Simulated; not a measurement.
# MnS (P6_3mc): from the first guess to the electronic structure, part 2 of 2

Aim: bring MnS (P6_3mc) to zero pressure, then compute its bands, density of states and charges.

DFT PBE, scalar-relativistic, plane waves, PAW. Spin polarisation is switched off on purpose; where the compound carries moments, volume, stiffness and gap are then not the real material's.

### 5 Bands and density of states at the final cell

The COD entry's cell or inner coordinates are ideal or old and differ from later refinements, so a difference from it is no clean test against experiment.

The input, input.yaml:

```yaml
crystal:
  lattice:
    - [3.4515859175, 0.0, 0.0]
    - [-1.7257929587, 2.9891610879, 0.0]
    - [0.0, 0.0, 6.0125765055]
  atoms:
    - { symbol: Mn, position: [0.3333333333, 0.6666666667, 0.0104739153] }
    - { symbol: Mn, position: [0.6666666667, 0.3333333333, 0.5104739153] }
    - { symbol: S, position: [0.3333333333, 0.6666666667, 0.3745260847] }
    - { symbol: S, position: [0.6666666667, 0.3333333333, 0.8745260847] }
basis:
  ecutwfc: 420
  ecutrho_ratio: 4
kpoints:
  mp_grid: { grid: [12, 12, 6] }
  band_path:
    path:
      - [[0.0, 0.0, 0.0], [0.5, 0.0, 0.0], [0.33333333, 0.33333333, 0.0], [0.0, 0.0, 0.0], [0.0, 0.0, 0.5], [0.5, 0.0, 0.5], [0.33333333, 0.33333333, 0.5], [0.0, 0.0, 0.5]]
      - [[0.5, 0.0, 0.5], [0.5, 0.0, 0.0]]
      - [[0.33333333, 0.33333333, 0.5], [0.33333333, 0.33333333, 0.0]]
    npoints: 14
hamiltonian:
  xc: pbe
scf:
  occupations: { method: gaussian, width: 0.05 }
  n_extra_bands: 16
output:
  forces: true
  stress: true
  eigenvalues: true
  populations: true
  dos: { projected: true, de: 0.02, nscf_kmesh: { grid: [18, 18, 9] } }
  bader: true
```

Run with:

```console
dft run input.yaml --threads 1 --pin off --max-ram 2560MiB --backend cpu --events-out ev --progress --plain --runs-dir out
```

The program printed:

```text
Warning: RAYON_NUM_THREADS=1 ignored (pool sized by the plan → 1); use --threads N
scf.n_extra_bands = 16 over 21 filled bands (N_el = 42.0): the run solves 37 bands
Engine: dft, x86_64-unknown-linux-gnu
Pseudopotentials: kind: paw
Pseudopotential: Mn, paw, valence charge 15, recommended cutoff 420 eV (normal), Mn.paw
Pseudopotential: S, paw, valence charge 6, recommended cutoff 420 eV (normal), S.paw
Functional definition: PBE
  parameter kappa = 0.804
  parameter beta = 0.06672455060314922
  exchange = pbe_x(kappa = kappa, mu = beta*pi^2/3)
  correlation = pbe_c(beta = beta)
Crystal: 4 atoms, lattice volume = 62.034 Å³
Basis set: ecut = 420 eV, 1185 PW (Γ), exchange–correlation on 48×48×90 points (8 copies of the dense FFT grid, shifted against one another)
Bands: 37, of which v1, the nominal top of the filled ones, is band 21 counted from 1 (20 counted from 0)
Symmetry: 12 space group operations
Space group: P63mc (ITA 186), of the structure as read, at distance tolerance 4.0e-5 Å
k-points: 76 of 864 (time reversal used)
Non-local potential: Mn, projectors of the file, l = 0: 3, l = 1: 2, l = 2: 3, l = 3: 1
Non-local potential: S, projectors of the file, l = 0: 2, l = 1: 2, l = 2: 2
PAW form: soft (Blöchl's): semilocal exchange-correlation on the pseudo side does not see the compensation charge
PAW one-centre angular grid: Mn, 590 points (default); XC on 64 Gauss nodes
PAW one-centre angular grid: S, 110 points (default); XC on 64 Gauss nodes
Initial density: superposition of atomic densities (neutral atoms: chi_scale 0, normalization atom), corrected by the library's trained network
Initial wavefunctions: pseudopotential atomic-orbital guess
Functional: x = pbe(κ = 0.804, μ = 0.2195149727645171), c = pbe(β = 0.06672455060314922)
SCF iter   1: F=—  HF=-9602.626277 eV  |F-HF|=—  |Δ(HF+E_count)|=         —  Δρ=1.31e-2  dr2=4.33e-2  ethr=1.77e-3  ⟨swp⟩=5.2  Hψ=12204  notcnv=0  defer=237
preconditioner: auto → Kerker (q_TF=auto, 2.557 Å⁻¹)  [metal: Δε(μ)=0.001 eV  Ē_g=11.771 eV  σ=0.050 eV  W_gap=0.01  n_scr=22 (ndim 8)  ℏωp=24.0 eV  f_vac=0.000  D(μ)=5.81/eV (n_scr^D=66)]
SCF iter   2: F=—  HF=-9602.613168 eV  |F-HF|=—  |Δ(HF+E_count)|=   1.31e-2  Δρ=3.50e-3  dr2=6.13e-3  ethr=1.03e-4  ⟨swp⟩=2.0  Hψ=3752  notcnv=0  defer=547
SCF iter   3: F=—  HF=-9602.612483 eV  |F-HF|=—  |Δ(HF+E_count)|=   6.85e-4  Δρ=1.37e-3  dr2=1.34e-3  ethr=1.46e-5  ⟨swp⟩=1.0  Hψ=1984  notcnv=0  defer=547
SCF iter   4: F=—  HF=-9602.612381 eV  |F-HF|=—  |Δ(HF+E_count)|=   1.02e-4  Δρ=3.20e-4  dr2=6.24e-5  ethr=3.19e-6  ⟨swp⟩=2.4  Hψ=2828  notcnv=0  defer=547
SCF iter   5: F=—  HF=-9602.612350 eV  |F-HF|=—  |Δ(HF+E_count)|=   3.09e-5  Δρ=1.30e-4  dr2=1.37e-5  ethr=1.49e-7  ⟨swp⟩=2.4  Hψ=3034  notcnv=0  defer=547
SCF iter   6: F=—  HF=-9602.612357 eV  |F-HF|=—  |Δ(HF+E_count)|=   6.70e-6  Δρ=2.86e-5  dr2=3.84e-7  ethr=3.26e-8  ⟨swp⟩=2.1  Hψ=2793  notcnv=0  defer=547
SCF iter   7: F=-9602.612358 eV  HF=-9602.612358 eV  |F-HF|=2.86e-8  |Δ(HF+E_count)|=   5.87e-7  Δρ=9.91e-6  dr2=5.35e-8  ethr=2.38e-10  ⟨swp⟩=9.4  Hψ=14806  notcnv=0
SCF 1 converged in 7 iterations: F = -9602.612358 eV  dr2 = 5.35e-8
NSCF: frozen V_eff on 129 k-points
NSCF: frozen V_eff on 185 k-points
SCF converged after 7 iterations
Free energy (F): -9602.612358 eV
Harris-Foulkes:  -9602.612358 eV  (|F-HF|=2.86e-8)
Internal energy: -9602.605260 eV  (E = F + TS)
E sigma→0 (E₀):  -9602.608809 eV
Entropy (-TS):   -0.007098 eV (-1.774 meV/atom)
Fermi energy:    11.353022 eV
--- Per-component energies (eV) ---
  E_band       = -532.803144
  E_kinetic    = 839.299150
  E_local      = -4937.927761  (includes V_loc(G=0)·N_el)
  E_nonlocal   = 539.202685
  E_hartree    = 2053.793226
  E_xc         = -424.751027
  E_vxc        = -470.406883  (∫ρ·V_xc dr)
  E_paw        = -3802.025017  (= ΣΔE_a)
  E_vpaw       = -610.541957  (= ΣTr[D̂ρ^β])
  E_aug_tail   = -0.000017  (compensation charges beyond the density's cutoff)
  E_ewald      = -3870.196500
  E_smearing   = -0.007098  (= −TS)
  E_closure    = 0.000000  (closes the sum)
  Σ components = -9602.612358   (vs F -9602.612358, Δ=0.00e0)
--- Forces (eV/Å), atoms counted from 1 ---
  atom   1  Mn    -0.00000000    -0.00000000    -0.00522556
  atom   2  Mn     0.00000000     0.00000000    -0.00522556
  atom   3  S      0.00000000    -0.00000000     0.00522557
  atom   4  S     -0.00000000     0.00000000     0.00522557
  max |Σ_I F_I| component: 2.00e-8 eV/Å
--- Stress (GPa, compression-positive) ---
       -0.022054      -0.000000       0.000000
       -0.000000      -0.022054       0.000000
        0.000000       0.000000       0.038644
  P = ⅓ Tr σ = -0.0018 GPa (-0.018 kbar)
--- Band table (eV; the first three rows and the last of 76) ---
  k-point 0: bands = ["-67.4965", "-67.4955", "-36.4128", "-36.3937", "-36.2585", "-36.2585", "-36.2560", "-36.2560", "-3.8221", "-2.7254", "4.6574", "6.5438", "6.9682", "6.9682", "7.2380", "7.2380", "10.3693", "10.3693", "10.8729", "10.9115", "10.9115", "13.3852", "13.3852", "14.5749", "14.9952", "14.9952", "15.0636", "17.2984", "18.4009", "19.6609", "19.6609", "20.6365", "20.6365", "21.1198", "23.0966", "23.0966", "24.3818"]
  k-point 1: bands = ["-67.4964", "-67.4955", "-36.4116", "-36.3950", "-36.2583", "-36.2583", "-36.2561", "-36.2561", "-3.7588", "-2.8121", "4.7787", "6.4029", "6.9808", "6.9808", "7.2136", "7.2136", "10.4159", "10.4159", "10.8928", "10.8928", "11.0567", "13.4592", "13.4592", "14.0066", "14.8510", "14.8510", "15.6453", "17.2379", "18.3485", "19.6993", "19.6993", "20.5214", "20.5214", "20.8191", "23.3455", "23.3455", "24.6790"]
  k-point 2: bands = ["-67.4962", "-67.4957", "-36.4081", "-36.3985", "-36.2579", "-36.2579", "-36.2566", "-36.2566", "-3.5800", "-3.0368", "5.1083", "6.0354", "7.0189", "7.0189", "7.1524", "7.1524", "10.5390", "10.5390", "10.8225", "10.8225", "11.5768", "13.1965", "13.6879", "13.6879", "14.4890", "14.4890", "16.3598", "17.0752", "18.4673", "19.8163", "19.8163", "20.0418", "20.2683", "20.2683", "24.0067", "24.0067", "25.2791"]
  k-point 75: bands = ["-67.4945", "-67.4945", "-36.4005", "-36.4005", "-36.2750", "-36.2750", "-36.2709", "-36.2709", "-2.2303", "-2.2303", "5.5040", "5.5040", "5.8188", "5.8188", "7.4793", "7.4793", "10.1669", "10.1669", "10.8825", "10.8825", "11.4510", "11.4510", "11.6723", "11.6723", "12.7792", "12.7792", "18.1073", "18.1073", "18.3470", "18.3470", "21.1758", "21.1758", "22.0921", "22.0921", "24.5241", "24.5241", "26.4919"]
--- Löwdin populations: 4 sites ---
  site symbol       q [e]
     0     Mn     14.6597
     1     Mn     14.6597
     2      S      6.0609
     3      S      6.0609
  spilling = 0.013303 (of n_electrons = 42.000000)
--- Bader charges: 4 sites ---
  site symbol  charge [e]  shift [e]
     0     Mn      0.8363     0.0023
     1     Mn      0.8363     0.0023
     2      S     -0.8363     0.0023
     3      S     -0.8363     0.0023
  estimated error of the sums over rays = 4.5e-4 e
```

Run time: 53 s. Hardware: 1 thread of Intel Xeon 6975P-C (Granite Rapids), shared host; peak memory 0.64 GiB.

Result: volume 15.508 Å³/atom, pressure 0.00 GPa, no gap.

Band energies at the corners of the path (eV from the Fermi level), the three nearest on each side:

| point | filled | empty |
| --- | --- | --- |
| Γ | -0.48 -0.44 -0.44 | 2.03 2.03 3.22 |
| M | -0.19 -0.18 -0.04 | 0.32 0.41 1.57 |
| K | -1.18 -1.18 -0.99 | 0.02 0.70 0.85 |
| A | -0.66 -0.66 -0.66 | 0.99 0.99 2.70 |
| L | -0.25 -0.21 -0.21 | 0.82 0.82 1.26 |
| H | -1.19 -0.47 -0.47 | 0.10 0.10 0.32 |

Bands that cross the Fermi level on the path (counted from 0), with the number of crossings: 20: 7, 21: 8.

The density of states, summed over windows 1 eV wide (Fermi level at zero):

| from | to | total | Mn 3d | S 3p |
| --- | --- | --- | --- | --- |
| -7 | -6 | 1.85 | 0.23 | 1.42 |
| -6 | -5 | 2.68 | 0.51 | 1.94 |
| -5 | -4 | 6.65 | 2.07 | 4.42 |
| -4 | -3 | 0.83 | 0.21 | 0.60 |
| -3 | -2 | 0.00 | 0.00 | 0.00 |
| -2 | -1 | 2.62 | 2.35 | 0.06 |
| -1 | 0 | 7.06 | 6.42 | 0.23 |
| 0 | 1 | 3.83 | 3.05 | 0.47 |
| 1 | 2 | 4.08 | 2.75 | 1.02 |
| 2 | 3 | 2.07 | 1.21 | 0.72 |
| 3 | 4 | 0.35 | 0.18 | 0.15 |
| 4 | 5 | 0.13 | 0.01 | 0.02 |
| 5 | 6 | 1.62 | 0.12 | 0.10 |

The projection uses the shells of the potentials' files: it has no valence p orbitals on Mn, so such weight is missing from the shares.

### 6 Summary of results

What follows sums up all 2 parts. Changes of volume or cell count from the first structure of part 1.

| quantity | value |
| --- | --- |
| space group | P6_3mc (No. 186) |
| conventional cell | a = 3.452 Å, b = 3.452 Å, c = 6.013 Å, α = 90.00°, β = 90.00°, γ = 120.00° |
| volume | 15.508 Å³/atom |
| pressure | 0.00 GPa |
| gap | none (metal) |
| states at the Fermi level | about 5.8 (mean within 0.5 eV; 7.5 at the level itself) per eV per cell |
| Bader charges | Mn +0.84; S -0.84 e |

**Reading.** From the first run shown, the volume went from 22.01 to 15.51 Å³/atom (-29.6 %) in 2 runs, where the pressure is zero within 0.01 GPa. Bands cross the Fermi level, so it is a metal at this level; the largest share of the states at the Fermi level is Mn 3d (92 % of the projected weight). The Bader partition leaves Mn most positive, at +0.84 e. A measured lattice constant a of MnS is 3.976 Å (a printed reference work, textbook); the calculated 3.452 Å misses it by -13.2 %. The calculation is for 0 K without zero-point motion. Spin polarisation wasn't allowed in this run.
